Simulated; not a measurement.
# B3LYP/6-31G(d) (Cartesian functions) run of SF2 (sulfur difluoride)

Aim: the vertical singlet–triplet gap of SF2 (sulfur difluoride) at B3LYP/6-31G* (Cartesian functions), from 2 runs. 

Program for the calculation: unnamed code.

42 further runs of the same task are left out: 42 set aside as unsound or not needed.

**What is known from experiment.**

Sulfur difluoride (SF$_2$), free molecule

Sulfur difluoride is a bent triatomic molecule with a singlet ground state, $\tilde{X}\,^1A_1$ [5]. The data below refer to the gas, except for one set of vibrational frequencies measured in a matrix.

Microwave spectroscopy gives an S–F bond length of $1.5921$ Å and an F–S–F angle of $98.20^\circ$, as compiled in a reference work [2]. A second compilation lists $158.8$ pm and $98^\circ$ [1]. The two lengths differ by about $0.4$ pm, while the angles agree to the nearest degree.

The electric dipole moment is tabulated as $3.50 \times 10^{-30}$ C m [3] and as $1.05$ D [4], which are the same value to the precision quoted.

For the vibrational fundamentals of the ground state, a compilation of gas-phase spectroscopy gives $840$ cm$^{-1}$ for the symmetric stretch $\nu_1$, $357$ cm$^{-1}$ for the bend $\nu_2$ and $809$ cm$^{-1}$ for the antisymmetric stretch $\nu_3$ [7]. Later high-resolution work on the gas places $\nu_3$ a few wavenumbers higher. Compiled values for the matrix-isolated molecule are $825.4$, $357.5$ and $799.2$ cm$^{-1}$ in the same order [6]. The matrix values of the two stretches are thus lower by about $15$ and $10$ cm$^{-1}$, whereas the bend is almost unchanged. Anharmonicity puts the observed stretching fundamentals below the corresponding harmonic frequencies, by roughly $10$ cm$^{-1}$.

Three $5p$ Rydberg states have been observed by mass-selective (3+1) resonance-enhanced multiphoton ionization of $^{32}$SF$_2$, made by a pulsed discharge through SF$_6$ and argon in a molecular beam [5]. Their 0–0 band origins, given as three-photon energies above the vibrationless level of the ground state, are $71837$ cm$^{-1}$ for $\tilde{K}(5p_1)$, $72134$ cm$^{-1}$ for $\tilde{L}(5p_2)$ and $72336$ cm$^{-1}$ for $\tilde{M}(5p_3)$ [5]. These are energies between vibrational levels, and neither vertical excitation energies nor maxima of one-photon absorption. The symmetric S–F stretch, read from the band intervals of each progression, is $915$ cm$^{-1}$ in $\tilde{K}$, $912$ cm$^{-1}$ in $\tilde{L}$ and $926$ cm$^{-1}$ in $\tilde{M}$ [5]. These three frequencies describe the excited states and are to be compared with calculations on those states, not on the ground state.

Sources

[1] a printed reference work, on bonding and geometry of period 3 fluorides
[2] a printed reference work, on gas-phase molecular structures of inorganic molecules
[3] a printed reference work, on dipole and quadrupole moments of gas molecules
[4] a printed reference work, on electric dipole moments of small molecules
[5] "Observation of the 5p Rydberg states of sulfur difluoride radical by resonance-enhanced multiphoton ionization spectroscopy" (2008, arXiv:0808.1200)
[6] a printed reference work, on vibrational frequencies of triatomic metal halide molecules
[7] a printed reference work, on vibrational frequencies of triatomic metal halides

The runs below aren't set against these values.

## Step 1: The molecule

SF2: 3 atoms, total charge 0, spin state singlet. SMILES: `FSF`. Geometry: relaxed at PBE0-D4/def2-TZVP.

Bond lengths: F1–S2 1.590 Å, S2–F3 1.590 Å. Angles: F1–S2–F3 98.6°.

## Step 2: The energy at B3LYP/6-31G(d) (Cartesian functions)

molecule.yaml

```yaml
crystal:
  periodic: [false, false, false]
  atoms:
    - {symbol: F, position_ang: [0.440140, 1.116450, 0.365400]}
    - {symbol: S, position_ang: [-0.601990, 0.126530, -0.315250]}
    - {symbol: F, position_ang: [0.161840, -1.242970, -0.050150]}
basis:
  gaussian: {orbitals: "6-31G*"}
magnetization: {spin_polarized: false, initial_magnetization: 0}
hamiltonian: {xc: {name: B3LYP}}
accuracy: high
output: {orbitals: {seedname: orbitals}}
```

Started as:

```
$ dft run molecule.yaml --threads 1 --pin off --max-ram 3480MiB --events-out events.jsonl --progress --plain --runs-dir runs
```

Standard output:

```text
Warning: RAYON_NUM_THREADS=1 ignored (pool sized by the plan → 1); use --threads N
Functional definition: B3LYP
  name "B3LYP"
  parameter a0 = 0.2
  parameter ax = 0.72
  parameter ac = 0.81
  exchange = (1 - a0 - ax)*slater_x + ax*b88_x + a0*exact_x
  correlation = (1 - ac)*vwn_rpa_c + ac*lyp_c
900 factors; integrals over basis functions are off by at most 3.0e-9 eV
mean field evaluation 1: about -16265.2059 eV, gradient 3.3e1 eV
mean field evaluation 2: about -16262.2362 eV, gradient 5.5e1 eV
mean field evaluation 4: about -16266.8086 eV, gradient 4.2e-1 eV
mean field evaluation 8: about -16266.8721 eV, gradient 4.4e-2 eV
mean field evaluation 16: about -16266.8721 eV, gradient 4.8e-7 eV
mean field -16266.87214531 eV, -597.7965252580 hartree, gradient 6.1e-8 eV, S^2 0.000000; 0 other end points of the search recorded, 0 dependent functions left out
reference -16266.87216918 eV, -597.7965261354 hartree; 17, 17 occupied and 32, 32 virtual orbitals, 900 factors
Total energy: -16266.87216918 eV, -597.7965261354 hartree
```

Run time: 2.3 s. Hardware: 1 thread of Arm Neoverse V1, shared host; peak memory 0.12 GiB.

## Step 3: The triplet at the same level

job.yaml

```yaml
crystal:
  periodic: [false, false, false]
  atoms:
    - {symbol: F, position_ang: [0.440140, 1.116450, 0.365400]}
    - {symbol: S, position_ang: [-0.601990, 0.126530, -0.315250]}
    - {symbol: F, position_ang: [0.161840, -1.242970, -0.050150]}
basis:
  gaussian:
    orbitals: "6-31G*"
magnetization:
  spin_polarized: true
  initial_magnetization: 2
hamiltonian:
  xc: {name: B3LYP}
accuracy: high
output:
  orbitals: {seedname: orbitals}
```

Started as:

```
$ dft run job.yaml --threads 1 --pin off --max-ram 3480MiB --events-out events.jsonl --progress --plain --runs-dir runs
```

Standard output:

```text
Warning: RAYON_NUM_THREADS=1 ignored (pool sized by the plan → 1); use --threads N
Functional definition: B3LYP
  name "B3LYP"
  parameter a0 = 0.2
  parameter ax = 0.72
  parameter ac = 0.81
  exchange = (1 - a0 - ax)*slater_x + ax*b88_x + a0*exact_x
  correlation = (1 - ac)*vwn_rpa_c + ac*lyp_c
902 factors; integrals over basis functions are off by at most 3.2e-9 eV
mean field evaluation 1: about -16262.2837 eV, gradient 2.4e1 eV
mean field evaluation 2: about -16258.7250 eV, gradient 4.1e1 eV
mean field evaluation 4: about -16264.0139 eV, gradient 3.5e-1 eV
mean field evaluation 8: about -16264.1136 eV, gradient 6.3e-2 eV
mean field evaluation 16: about -16264.1136 eV, gradient 6.3e-6 eV
mean field -16264.11361779 eV, -597.6951512415 hartree, gradient 4.5e-8 eV, S^2 2.003839; 1 other end points of the search recorded, 0 dependent functions left out
reference -16264.11364257 eV, -597.6951521523 hartree; 18, 16 occupied and 31, 33 virtual orbitals, 902 factors
Total energy: -16264.11364257 eV, -597.6951521523 hartree
```

Run time: 4.5 s. Hardware: 1 thread of Arm Neoverse V1, shared host; peak memory 0.16 GiB.

## Step 4: Summary of results

At B3LYP/6-31G* (Cartesian functions):

| quantity | value |
| --- | --- |
| singlet: total energy | -597.79653 Eh |
| singlet: HOMO energy | -6.60 eV |
| singlet: LUMO energy | -1.49 eV |
| singlet: HOMO–LUMO gap | 5.11 eV |
| triplet: total energy | -597.69515 Eh |
| triplet: HOMO energy (highest over α and β) | -3.90 eV |
| triplet: ⟨S²⟩ | 2.004 |
| vertical energy of the triplet above the singlet | 2.759 eV |

In words: At this shape the triplet lies 2.76 eV (64 kcal/mol) above the singlet.
